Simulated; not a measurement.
# GaN (wurtzite): relaxing cell and atoms and phonons

Aim: for GaN (wurtzite), 2 runs in a chain (relaxing cell and atoms and phonons).

Computed with an electronic-structure code (DFT LDA, scalar-relativistic, plane waves, PAW, unless a step's input says otherwise).

**Measured values to compare with.**

Reference works give room-temperature lattice constants of a = 3.189 Å and c = 5.185 Å [3] and a density of 6.1 g/cm³ [7]. Electron microscopy and diffraction on an epitaxial film on AlN-buffered sapphire gave spacings of 2.59 Å for (0002) and 2.76 Å for (10-10) [14], which match these constants to the precision quoted. The compiled linear expansion coefficients, probably means over a range above room temperature, are 3.17 × 10⁻⁶ /K along c and 5.59 × 10⁻⁶ /K along a [10]; the latter is high against the usual value of roughly 4 × 10⁻⁶ /K. A compiled Poisson's ratio of 0.378 for <0001>, from X-ray measurements of the relative changes of a and c [11], is unusual: the commonly accepted elastic constants give about 0.2 for uniaxial stress along c, and a strain ratio of about 0.5 for biaxial stress in the basal plane. Compiled Raman frequencies at room temperature are 145 (E2 low), 533 (A1 TO), 560 (E1 TO), 567 (E2 high) and 735 cm⁻¹ (A1 LO) [4]; an LO phonon energy of 91.2 meV [10] corresponds to the last of these. The molar specific heat is listed as 38 J/(mol K) at room temperature [5]. Calorimetry on solution-grown single crystals, n-type through oxygen donors, gave a Debye temperature of 863 ± 3 K from a fit between 300 and 1400 K, taken as independent of temperature and with a linear term for thermal expansion [6]. The compiled static dielectric constant is 9.5 perpendicular and 10.4 parallel to c [1], and the high-frequency constant is 5.35 [9].

The compiled band gap is 3.4 eV at 300 K and 3.5 eV at 0 K, and rises with pressure by 4.2 × 10⁻⁶ eV/bar [2]. Even the 0 K gap is lowered by zero-point motion, so a static-lattice gap should be larger. The A, B and C exciton transitions are listed at 3.4751 ± 0.0005, 3.4815 ± 0.001 and 3.493 ± 0.005 eV [4]. The corresponding exciton energies of 20 and 18.5 meV (A and B, photoreflectance) and 22.4 meV (C, photoluminescence) [4] are evidently binding energies; that of A is below the roughly 25 meV now usually accepted. Cyclotron resonance at 6 K gave an electron polaron mass of 0.22 m0 [4], which exceeds the bare band mass. An acoustic deformation potential of 8.54 eV for conduction electrons was deduced, without screening, from low-temperature mobilities of a two-dimensional electron gas [15]. In photoemission from a thick film on c-plane sapphire, Ga 3d and N 1s lie 17.67 and 394.96 eV below the valence-band maximum [8]. An A-plane film on R-plane sapphire, with the band edge extrapolated linearly to 2.06 ± 0.03 eV and Ga 3d at 19.70 eV [13], gives a Ga 3d separation in close agreement. For an unintentionally doped n-type epilayer on sapphire, a photoluminescence activation energy of 0.51 eV was interpreted as the capture barrier for DX-centre formation, with oxygen proposed as the donor [12]. That assignment is doubtful, since oxygen in GaN is known as a shallow donor at ambient pressure.

Sources

[1] a printed reference work, on semiconductor material properties and physical constants tables
[2] a printed reference work, on semiconductor band gaps and basic material parameters
[3] a printed reference work, on crystal structure and properties of common semiconductors
[4] a printed reference work, on lattice and electronic properties of gallium compounds
[5] a printed reference work, on thermal properties of wide bandgap nitride semiconductors
[6] "Heat capacity of $\alpha$-GaN: Isotope Effects" (2005, arXiv:cond-mat/0503522)
[7] a printed reference work, on crystal structures of III-V compound semiconductors
[8] "Valence band offset of β-Ga2O3/wurtzite GaN heterostructure measured by X-ray photoelectron spectroscopy" (2012, doi:10.1186/1556-276X-7-562)
[9] a printed reference work, on basic parameters of gallium nitride semiconductor
[10] a printed reference work, on material properties of III-nitride semiconductors and SiC
[11] a printed reference work, on physical properties of gallium and aluminum nitride
[12] "Metastability from Photoluminescence of n-type GaN" (2004, arXiv:cond-mat/0411224)
[13] "Band offsets of non-polar A-plane GaN/AlN and AlN/GaN heterostructures measured by X-ray photoemission spectroscopy" (2014, doi:10.1186/1556-276X-9-470)
[14] "Study of Edge and Screw Dislocation Density in GaN/Al2O3 Heterostructure" (2019, doi:10.3390/ma12244205)
[15] a printed reference work, on electron transport and Hall analysis of GaN

The values used for the comparison:

From “Carbon and Manganese in Semi-Insulating Bulk GaN Crystals”, 2022, pmc:8999827, for a bulk crystal of GaN at 300 K: Raman line 567.5 cm⁻¹.

The results are compared with them further down.

## 1. The starting structure

The structure is hexagonal, space group P6_3mc (No. 186). Conventional cell: a = 3.100 Å, b = 3.100 Å, c = 5.000 Å, α = 90.00°, β = 90.00°, γ = 120.00°. Around Ga (site symmetry 3m) lie 4 N at 1.89 Å. N (site symmetry 3m) has 4 Ga at 1.89 Å as nearest neighbours.

As a file:

```cif
data_structure
_symmetry_space_group_name_H-M 'P6_3mc'
_symmetry_Int_Tables_number 186
_cell_length_a 3.1000
_cell_length_b 3.1000
_cell_length_c 5.0000
_cell_angle_alpha 90.000
_cell_angle_beta 90.000
_cell_angle_gamma 120.000
_cell_volume 41.61
loop_
_atom_site_label
_atom_site_type_symbol
_atom_site_symmetry_multiplicity
_atom_site_Wyckoff_symbol
_atom_site_fract_x
_atom_site_fract_y
_atom_site_fract_z
_atom_site_occupancy
Ga1 Ga 2 b 0.33333 0.66667 0.00000 1
N1 N 2 b 0.33333 0.66667 0.37700 1
```

## 2. Cell and atoms relaxed at 40 GPa

input.yaml reads:

```yaml
crystal:
  lattice:
    - [3.1, 0.0, 0.0]
    - [-1.55, 2.6846787517, 0.0]
    - [0.0, 0.0, 5.0]
  atoms:
    - { symbol: Ga, position: [0.3333333333, 0.6666666667, 0.0] }
    - { symbol: Ga, position: [0.6666666667, 0.3333333333, 0.5] }
    - { symbol: "N", position: [0.3333333333, 0.6666666667, 0.377] }
    - { symbol: "N", position: [0.6666666667, 0.3333333333, 0.877] }
scf:
  occupations: { method: fixed }
output:
  forces: true
  stress: true
  eigenvalues: true
  write_density: true
  write_potential: true
  elf: true
  volumetric_format: npy
hamiltonian:
  xc: lda
basis:
  ecutwfc: 520
kpoints:
  mp_grid: { grid: [9, 9, 6] }
relax:
  f_tol: 0.001
  max_steps: 60
  cell: { stress_tol: 0.01, p_target: 40 }
```

The run is started by

```console
> dft run input.yaml --threads 1 --pin off --max-ram 3072MiB --backend cpu --events-out ev --progress --plain --runs-dir out
```

Output:

```text
Warning: RAYON_NUM_THREADS=1 ignored (pool sized by the plan → 1); use --threads N
Engine: dft, x86_64-unknown-linux-gnu
Pseudopotentials: kind: paw
Pseudopotential: Ga, paw, valence charge 13, recommended cutoff 420 eV (normal), Ga.paw
Pseudopotential: N, paw, valence charge 5, recommended cutoff 420 eV (normal), N.paw
Functional definition: SPW92
  exchange = slater_x
  correlation = pw_c
Crystal: 4 atoms, lattice volume = 41.613 Å³
Basis set: ecut = 520 eV, 1099 PW (Γ)
Bands: 22, of which v1, the nominal top of the filled ones, is band 18 counted from 1 (17 counted from 0)
Symmetry: 12 space group operations
Space group: P63mc (ITA 186), of the structure as read, at distance tolerance 3.5e-5 Å
k-points: 48 of 486 (time reversal used)
Non-local potential: Ga, projectors of the file, l = 0: 2, l = 1: 2, l = 2: 3, l = 3: 1
Non-local potential: N, projectors of the file, l = 0: 2, l = 1: 2, l = 2: 1
PAW form: soft (Blöchl's): semilocal exchange-correlation on the pseudo side does not see the compensation charge
PAW frozen core: Ga, regenerated for the run's functional, and the local potential with it (the file was generated under x = pbe(κ = 0.804, μ = 0.2195149727645171), c = pbe(β = 0.06672455060314922))
PAW frozen core: N, regenerated for the run's functional, and the local potential with it (the file was generated under x = pbe(κ = 0.804, μ = 0.2195149727645171), c = pbe(β = 0.06672455060314922))
PAW one-centre angular grid: Ga, 590 points (default); XC on 64 Gauss nodes
PAW one-centre angular grid: N, 110 points (default); XC on 64 Gauss nodes
Initial density: superposition of atomic densities (neutral atoms: chi_scale 0, normalization atom), corrected by the library's trained network
Initial wavefunctions: pseudopotential atomic-orbital guess
Functional: x = slater, c = lda
SCF iter   1: F=—  HF=-8164.116089 eV  |F-HF|=—  |Δ(HF+E_count)|=         —  Δρ=1.31e-2  dr2=6.44e-2  ethr=1.77e-3  ⟨swp⟩=4.9  Hψ=3926  notcnv=0  defer=71
preconditioner: auto → Resta (q_TF=auto, 2.663 Å⁻¹)  ε∞=5.1  [insulator: Δε(μ)=2.476 eV  Ē_g=17.153 eV  n_scr=22 (ndim 8)  ℏωp=34.5 eV  f_vac=0.003  ε∞_Penn≈5.1]
SCF iter   2: F=—  HF=-8164.096958 eV  |F-HF|=—  |Δ(HF+E_count)|=   1.91e-2  Δρ=3.81e-3  dr2=3.85e-3  ethr=1.79e-4  ⟨swp⟩=2.7  Hψ=2196  notcnv=0  defer=93
SCF iter   3: F=—  HF=-8164.095831 eV  |F-HF|=—  |Δ(HF+E_count)|=   1.13e-3  Δρ=1.63e-3  dr2=4.71e-4  ethr=1.07e-5  ⟨swp⟩=2.2  Hψ=1373  notcnv=0  defer=93
SCF iter   4: F=—  HF=-8164.095683 eV  |F-HF|=—  |Δ(HF+E_count)|=   1.47e-4  Δρ=3.55e-4  dr2=4.68e-5  ethr=1.31e-6  ⟨swp⟩=2.0  Hψ=1921  notcnv=0  defer=90
SCF iter   5: F=—  HF=-8164.095643 eV  |F-HF|=—  |Δ(HF+E_count)|=   4.06e-5  Δρ=9.19e-5  dr2=1.71e-6  ethr=1.30e-7  ⟨swp⟩=2.0  Hψ=1931  notcnv=0  defer=27
SCF iter   6: F=-8164.095643 eV  HF=-8164.095643 eV  |F-HF|=2.22e-9  |Δ(HF+E_count)|=   4.04e-7  Δρ=1.22e-5  dr2=5.12e-8  ethr=2.78e-10  ⟨swp⟩=8.1  Hψ=8152  notcnv=0
SCF 1 converged in 6 iterations: F = -8164.095643 eV  dr2 = 5.12e-8
relax step   1: F+E_penalty+E_count = -8164.09564305 eV  Δ(F+E_penalty+E_count) = +0.000e0 eV  max|allowed force component| = 1.078e-1 eV/Å  Δτ_max = 0.0000 Å  P = +13.985 GPa  Ω = 41.613 Å³  (6 SCF iters, dr2 threshold 1.00e-7 eV, accepted)
Crystal: 4 atoms, lattice volume = 39.025 Å³
Basis set: ecut = 520 eV, 1087 PW (Γ)
Initial density: handed on by an earlier stage of this run
Initial wavefunctions: those handed on with the density
iter 1 solved again at ethr=2.49e-4 eV; its pass at ethr=3.10e-3 eV (dr2=8.98e-2 eV) is discarded
SCF iter   1: F=—  HF=-8163.756553 eV  |F-HF|=—  |Δ(HF+E_count)|=         —  Δρ=1.49e-2  dr2=9.06e-2  ethr=2.49e-4  ⟨swp⟩=1.0  Hψ=5212  notcnv=0  defer=9
preconditioner: auto → none  [insulator: Δε(μ)=3.086 eV  Ē_g=17.683 eV  n_scr=10 (ndim 8)  ℏωp=35.7 eV  f_vac=0.000  ε∞_Penn≈5.1]
SCF iter   2: F=—  HF=-8163.731763 eV  |F-HF|=—  |Δ(HF+E_count)|=   2.48e-2  Δρ=6.66e-3  dr2=1.25e-2  ethr=2.49e-4  ⟨swp⟩=2.0  Hψ=1973  notcnv=0  defer=91
SCF iter   3: F=—  HF=-8163.727906 eV  |F-HF|=—  |Δ(HF+E_count)|=   3.86e-3  Δρ=1.43e-3  dr2=3.86e-4  ethr=3.47e-5  ⟨swp⟩=2.0  Hψ=1517  notcnv=0  defer=94
SCF iter   4: F=—  HF=-8163.727823 eV  |F-HF|=—  |Δ(HF+E_count)|=   8.31e-5  Δρ=3.62e-4  dr2=3.18e-5  ethr=1.07e-6  ⟨swp⟩=2.2  Hψ=1929  notcnv=0  defer=94
SCF iter   5: F=-8163.727801 eV  HF=-8163.727801 eV  |F-HF|=1.28e-7  |Δ(HF+E_count)|=   2.22e-5  Δρ=5.18e-5  dr2=3.47e-7  ethr=1.11e-9  ⟨swp⟩=9.5  Hψ=9012  notcnv=0
SCF 2 converged in 5 iterations: F = -8163.727801 eV  dr2 = 3.47e-7
relax step   2: F+E_penalty+E_count = -8163.72780125 eV  Δ(F+E_penalty+E_count) = +3.678e-1 eV  max|allowed force component| = 3.907e-2 eV/Å  Δτ_max = 0.0022 Å  P = +33.091 GPa  Ω = 39.025 Å³  energy of the carried Pulay correction = +2.033e-4 eV  (5 SCF iters, dr2 threshold 4.00e-7 eV, accepted)
Crystal: 4 atoms, lattice volume = 38.164 Å³
Basis set: ecut = 520 eV, 1039 PW (Γ)
iter 1 solved again at ethr=3.33e-5 eV; its pass at ethr=3.10e-3 eV (dr2=1.20e-2 eV) is discarded
SCF iter   1: F=—  HF=-8163.533803 eV  |F-HF|=—  |Δ(HF+E_count)|=         —  Δρ=5.58e-3  dr2=1.22e-2  ethr=3.33e-5  ⟨swp⟩=1.3  Hψ=5027  notcnv=0  defer=27
preconditioner: auto → none  [insulator: Δε(μ)=3.146 eV  Ē_g=17.855 eV  n_scr=10 (ndim 8)  ℏωp=36.1 eV  f_vac=0.000  ε∞_Penn≈5.1]
SCF iter   2: F=—  HF=-8163.530389 eV  |F-HF|=—  |Δ(HF+E_count)|=   3.41e-3  Δρ=2.41e-3  dr2=1.56e-3  ethr=3.33e-5  ⟨swp⟩=2.0  Hψ=1991  notcnv=0  defer=94
SCF iter   3: F=—  HF=-8163.529899 eV  |F-HF|=—  |Δ(HF+E_count)|=   4.91e-4  Δρ=5.52e-4  dr2=5.19e-5  ethr=4.35e-6  ⟨swp⟩=2.0  Hψ=1564  notcnv=0  defer=94
SCF iter   4: F=—  HF=-8163.529886 eV  |F-HF|=—  |Δ(HF+E_count)|=   1.29e-5  Δρ=1.44e-4  dr2=4.93e-6  ethr=1.44e-7  ⟨swp⟩=2.1  Hψ=1872  notcnv=0  defer=47
SCF iter   5: F=-8163.529882 eV  HF=-8163.529882 eV  |F-HF|=3.06e-8  |Δ(HF+E_count)|=   3.77e-6  Δρ=2.41e-5  dr2=7.10e-8  ethr=1.11e-9  ⟨swp⟩=8.4  Hψ=8652  notcnv=0
SCF 3 converged in 5 iterations: F = -8163.529882 eV  dr2 = 7.10e-8
relax step   3: F+E_penalty+E_count = -8163.52988186 eV  Δ(F+E_penalty+E_count) = +1.979e-1 eV  max|allowed force component| = 2.045e-2 eV/Å  Δτ_max = 0.0011 Å  P = +40.909 GPa  Ω = 38.164 Å³  energy of the carried Pulay correction = +2.739e-4 eV  (5 SCF iters, dr2 threshold 4.00e-7 eV, accepted)
[... 9 lines left out ...]
relax step   4: F+E_penalty+E_count = -8163.55459751 eV  Δ(F+E_penalty+E_count) = -2.472e-2 eV  max|allowed force component| = 7.615e-3 eV/Å  Δτ_max = 0.0001 Å  P = +39.976 GPa  Ω = 38.261 Å³  energy of the carried Pulay correction = +2.658e-4 eV  (4 SCF iters, dr2 threshold 4.00e-7 eV, accepted)
[... 8 lines left out ...]
relax step   5: F+E_penalty+E_count = -8163.55393254 eV  Δ(F+E_penalty+E_count) = +6.650e-4 eV  max|allowed force component| = 1.032e-4 eV/Å  Δτ_max = 0.0004 Å  P = +39.999 GPa  Ω = 38.259 Å³  energy of the carried Pulay correction = +2.660e-4 eV  (4 SCF iters, dr2 threshold 3.62e-9 eV, accepted)
Initial wavefunctions: pseudopotential atomic-orbital guess (no wavefunctions were taken with the density)
iter 1 solved again at ethr=1.38e-8 eV; its pass at ethr=3.10e-3 eV (dr2=4.95e-6 eV) is discarded
SCF iter   1: F=—  HF=-8163.553691 eV  |F-HF|=—  |Δ(HF+E_count)|=         —  Δρ=3.52e-5  dr2=4.25e-8  ethr=1.38e-8  ⟨swp⟩=3.2  Hψ=7147  notcnv=0  defer=94
preconditioner: auto → none  [insulator: Δε(μ)=3.089 eV  Ē_g=17.836 eV  n_scr=10 (ndim 8)  ℏωp=36.0 eV  f_vac=0.000  ε∞_Penn≈5.1]
SCF iter   2: F=—  HF=-8163.553693 eV  |F-HF|=—  |Δ(HF+E_count)|=   1.45e-6  Δρ=1.77e-5  dr2=1.10e-8  ethr=1.18e-10  ⟨swp⟩=2.0  Hψ=1427  notcnv=0  defer=2
SCF iter   3: F=—  HF=-8163.553693 eV  |F-HF|=—  |Δ(HF+E_count)|=   2.58e-8  Δρ=4.68e-6  dr2=6.55e-9  ethr=3.05e-11  ⟨swp⟩=2.1  Hψ=1755  notcnv=0  defer=2
SCF iter   4: F=—  HF=-8163.553693 eV  |F-HF|=—  |Δ(HF+E_count)|=   1.79e-9  Δρ=3.09e-7  dr2=1.80e-11  ethr=1.82e-11  ⟨swp⟩=2.0  Hψ=1415  notcnv=0  defer=2
SCF iter   5: F=—  HF=-8163.553693 eV  |F-HF|=—  |Δ(HF+E_count)|=  1.18e-11  Δρ=1.09e-7  dr2=1.23e-12  ethr=1.00e-12  ⟨swp⟩=7.1  Hψ=5904  notcnv=0
SCF iter   6: F=-8163.553693 eV  HF=-8163.553693 eV  |F-HF|=1.82e-12  |Δ(HF+E_count)|=  2.00e-11  Δρ=3.46e-8  dr2=9.59e-14  ethr=1.00e-12  ⟨swp⟩=4.9  Hψ=4133  notcnv=0
SCF 6 converged in 6 iterations: F = -8163.553693 eV  dr2 = 9.59e-14
relax step   6: F+E_penalty+E_count = -8163.55369274 eV  Δ(F+E_penalty+E_count) = +2.398e-4 eV  max|allowed force component| = 1.578e-4 eV/Å  Δτ_max = 0.0000 Å  P = +40.001 GPa  Ω = 38.259 Å³  stress off target by 3.24e-3 GPa  SCF on the basis re-selected at this cell (its energy is not comparable with the rows above)  (6 SCF iters)
basis re-selected at this cell: Δ(F+E_penalty+E_count) = +2.398e-4 eV, ΔP = +0.002 GPa vs the last step (what re-selecting the basis moved, of the pressure what is left beyond the Pulay correction that the steps carried, after the strain that the cell walked since its last selection, with what the two solves' SCF thresholds leave and, on support functions, any second-order correction that the steps lacked; it is no measure of the basis error at this ecutwfc). This SCF's stress stands 3.24e-3 GPa from its target on what of the cell is left free (relax.cell.stress_tol is 1.00e-2 GPa) and its largest allowed force component is 1.58e-4 eV/Å (relax.f_tol is 1.00e-3 eV/Å): within both
SCF converged after 6 iterations
Free energy (F): -8163.553693 eV
Harris-Foulkes:  -8163.553693 eV  (|F-HF|=1.82e-12)
Internal energy: -8163.553693 eV  (E = F + TS)
E sigma→0 (E₀):  -8163.553693 eV
Fermi energy:    12.309865 eV
--- Per-component energies (eV) ---
  E_band       = 66.842914
  E_kinetic    = 509.355056
  E_local      = -3627.566612  (includes V_loc(G=0)·N_el)
  E_nonlocal   = 957.982462
  E_hartree    = 1691.421776
  E_xc         = -261.559878
  E_vxc        = -275.890084  (∫ρ·V_xc dr)
  E_paw        = -4069.856898  (= ΣΔE_a)
  E_vpaw       = -879.881451  (= ΣTr[D̂ρ^β])
  E_aug_tail   = -0.000010  (compensation charges beyond the density's cutoff)
  E_ewald      = -3366.946638
  E_core_change = 3.617048  (= ΣΔE_core)
  E_smearing   = -0.000000  (= −TS)
  E_closure    = 0.000000  (closes the sum)
  Σ components = -8163.553693   (vs F -8163.553693, Δ=0.00e0)
--- Forces (eV/Å), atoms counted from 1 ---
  atom   1  Ga     0.00000000    -0.00000000     0.00015792
  atom   2  Ga    -0.00000000     0.00000000     0.00015792
  atom   3  N      0.00000000     0.00000000    -0.00015760
  atom   4  N      0.00000000     0.00000000    -0.00015760
  max |Σ_I F_I| component: 6.46e-7 eV/Å
--- Stress (GPa, compression-positive) ---
       40.003234       0.000000       0.000000
        0.000000      40.003234      -0.000000
        0.000000      -0.000000      39.996761
  P = ⅓ Tr σ = 40.0011 GPa (400.011 kbar)
--- Band table (eV; the first three rows and the last of 48) ---
  k-point 0: bands = ["-5.2557", "-3.8101", "-1.6253", "-1.5980", "-1.5980", "-1.4959", "-1.4959", "-1.1702", "-1.1702", "-1.0114", "-1.0114", "0.3597", "3.8491", "11.0243", "11.0243", "12.2141", "12.3099", "12.3099", "15.3984", "17.6847", "22.3143", "23.0694"]
  k-point 1: bands = ["-5.1469", "-3.8737", "-1.6116", "-1.5957", "-1.5957", "-1.5070", "-1.5070", "-1.1554", "-1.1554", "-1.0182", "-1.0182", "-0.1075", "4.6118", "11.1067", "11.1067", "11.4613", "12.2203", "12.2203", "15.9753", "17.7342", "22.1129", "23.0884"]
  k-point 2: bands = ["-4.8472", "-4.0851", "-1.5856", "-1.5856", "-1.5412", "-1.5341", "-1.5341", "-1.1184", "-1.1184", "-1.0395", "-1.0395", "-0.8401", "6.2211", "9.8998", "11.3346", "11.3346", "11.9777", "11.9777", "16.9551", "17.8120", "21.6859", "22.1129"]
  k-point 47: bands = ["-3.5238", "-3.5238", "-1.4240", "-1.4240", "-1.3895", "-1.3895", "-1.1482", "-1.1482", "-1.1083", "-1.1083", "0.9731", "0.9731", "5.1843", "5.1843", "7.0502", "7.0502", "10.4031", "10.4031", "19.6324", "19.6324", "19.8839", "19.8839"]
--- Relaxed structure (5 steps of the walk, 5 accepted, 1 SCFs on fresh bases) ---
  F+E_penalty+E_count = -8163.55369274 eV   max|allowed force component| = 1.578e-4 eV/Å   (the final SCF, on the basis selected at the relaxed cell)
  cell:  # Å, volume = 38.2588 Å³
    - [3.001803949253351, 1.8169919407638743e-18, 2.9332045075010176e-18]
    - [-1.5009019746266754, 2.599638477233855, -1.4666022537505096e-18]
    - [4.730975012126397e-18, -1.3327749225566995e-32, 4.902703719361547]
  atoms:
    - { symbol: Ga, position: [0.33333333333333326, 0.6666666666666665, 0.0007339014414297343] }
    - { symbol: Ga, position: [0.6666666666666666, 0.33333333333333326, 0.5007339014414297] }
    - { symbol: N, position: [0.33333333333333326, 0.6666666666666665, 0.37626609855857024] }
    - { symbol: N, position: [0.6666666666666666, 0.33333333333333326, 0.8762660985585702] }
```

Run time: 23 s. Hardware: 1 thread of Intel Xeon Platinum 8488C (Sapphire Rapids), shared host; peak memory 0.42 GiB.

Step by step:

```
step  energy from step 1 (eV/cell)  largest force component (eV/Å)  pressure (GPa)  volume (Å³)
   1                        0.0000                          0.1078           13.99        41.61
   2                        0.3678                          0.0391           33.09        39.02
   3                        0.5658                          0.0204           40.91        38.16
   4                        0.5410                          0.0076           39.98        38.26
   5                        0.5417                          0.0001           40.00        38.26
   6                        0.5419                          0.0002           40.00        38.26
```

Step 1 is the start. Step 6 repeats the geometry before it on a plane-wave basis chosen anew for that cell, so its energy need not be comparable with the rows above.

«Before» is this run's own start.

|  | before | after | change |
| --- | --- | --- | --- |
| a (Å) | 3.100 | 3.002 | -3.2 % |
| b (Å) | 3.100 | 3.002 | -3.2 % |
| c (Å) | 5.000 | 4.903 | -1.9 % |
| volume (Å³/atom) | 10.40 | 9.56 | -8.1 % |
| shortest distance (Å) | 1.885 | 1.837 | -2.5 % |
| space group (0.01 Å) | P6_3mc | P6_3mc | same |

Forces and stress were held to the start's 12 operations: a distortion of lower symmetry was not tested.

Density in a lattice plane of the grid's cell (edges 3.00 and 4.90 Å, at 0.333 of the third edge), which holds Ga and N.

Values in e/Å³, 12 rows by 8 columns:
```
 0.54  0.39  0.41  0.71  2.10  3.61  3.38  1.43
 0.41  0.21  0.25  0.59  1.96  3.56  3.28  1.30
 0.23  0.11  0.14  0.32  0.88  1.70  1.46  0.64
 0.17  0.10  0.11  0.23  0.55  0.97  0.85  0.42
 0.27  0.18  0.19  0.37  1.61  9.23  5.93  0.86
 0.45  0.38  0.39  0.60  4.12 37.03 22.12  1.62
 0.53  0.58  0.58  0.58  1.59  8.82  5.67  0.91
 0.41  0.52  0.50  0.39  0.42  0.64  0.56  0.37
 0.23  0.30  0.29  0.21  0.16  0.16  0.16  0.17
 0.17  0.22  0.21  0.16  0.13  0.13  0.12  0.13
 0.27  0.35  0.33  0.26  0.28  0.35  0.33  0.26
 0.46  0.51  0.50  0.51  0.90  1.47  1.30  0.72
```
Columns run along the first of these edges and rows up along the second, over one cell in 8 and 12 even steps from the bottom left corner. Atoms in the plane (fractional): Ga at (0.67, 0.50), N at (0.67, 0.88).

ELF in the same plane.

Ten even steps from '0' (0.02) to '9' (0.82):
```
42223589867998
52223799522799
63124799523699
52113689877998
31002479999986
20001245676654
10001123322322
11111222100122
23333221000012
35664320010012
46776421000012
57887532111123
67877532222223
56776432222223
35554321111112
23332110000001
11221111111111
12222223344322
22222346777763
32222479999986
```
Columns run along the first of these edges and rows up along the second, over one cell in 14 and 20 even steps from the bottom left corner. Atoms in the plane (fractional): Ga at (0.67, 0.50), N at (0.67, 0.88).

Both are smooth fields of the valence electrons: close to the nuclei they are not physical.

Maxima of ELF outside the ion cores: 0.85 in the shell around N, 0.6 Å from N; 0.84 on the N–Ga line, 0.6 Å from N.

(Continued in part 2 of 2.)
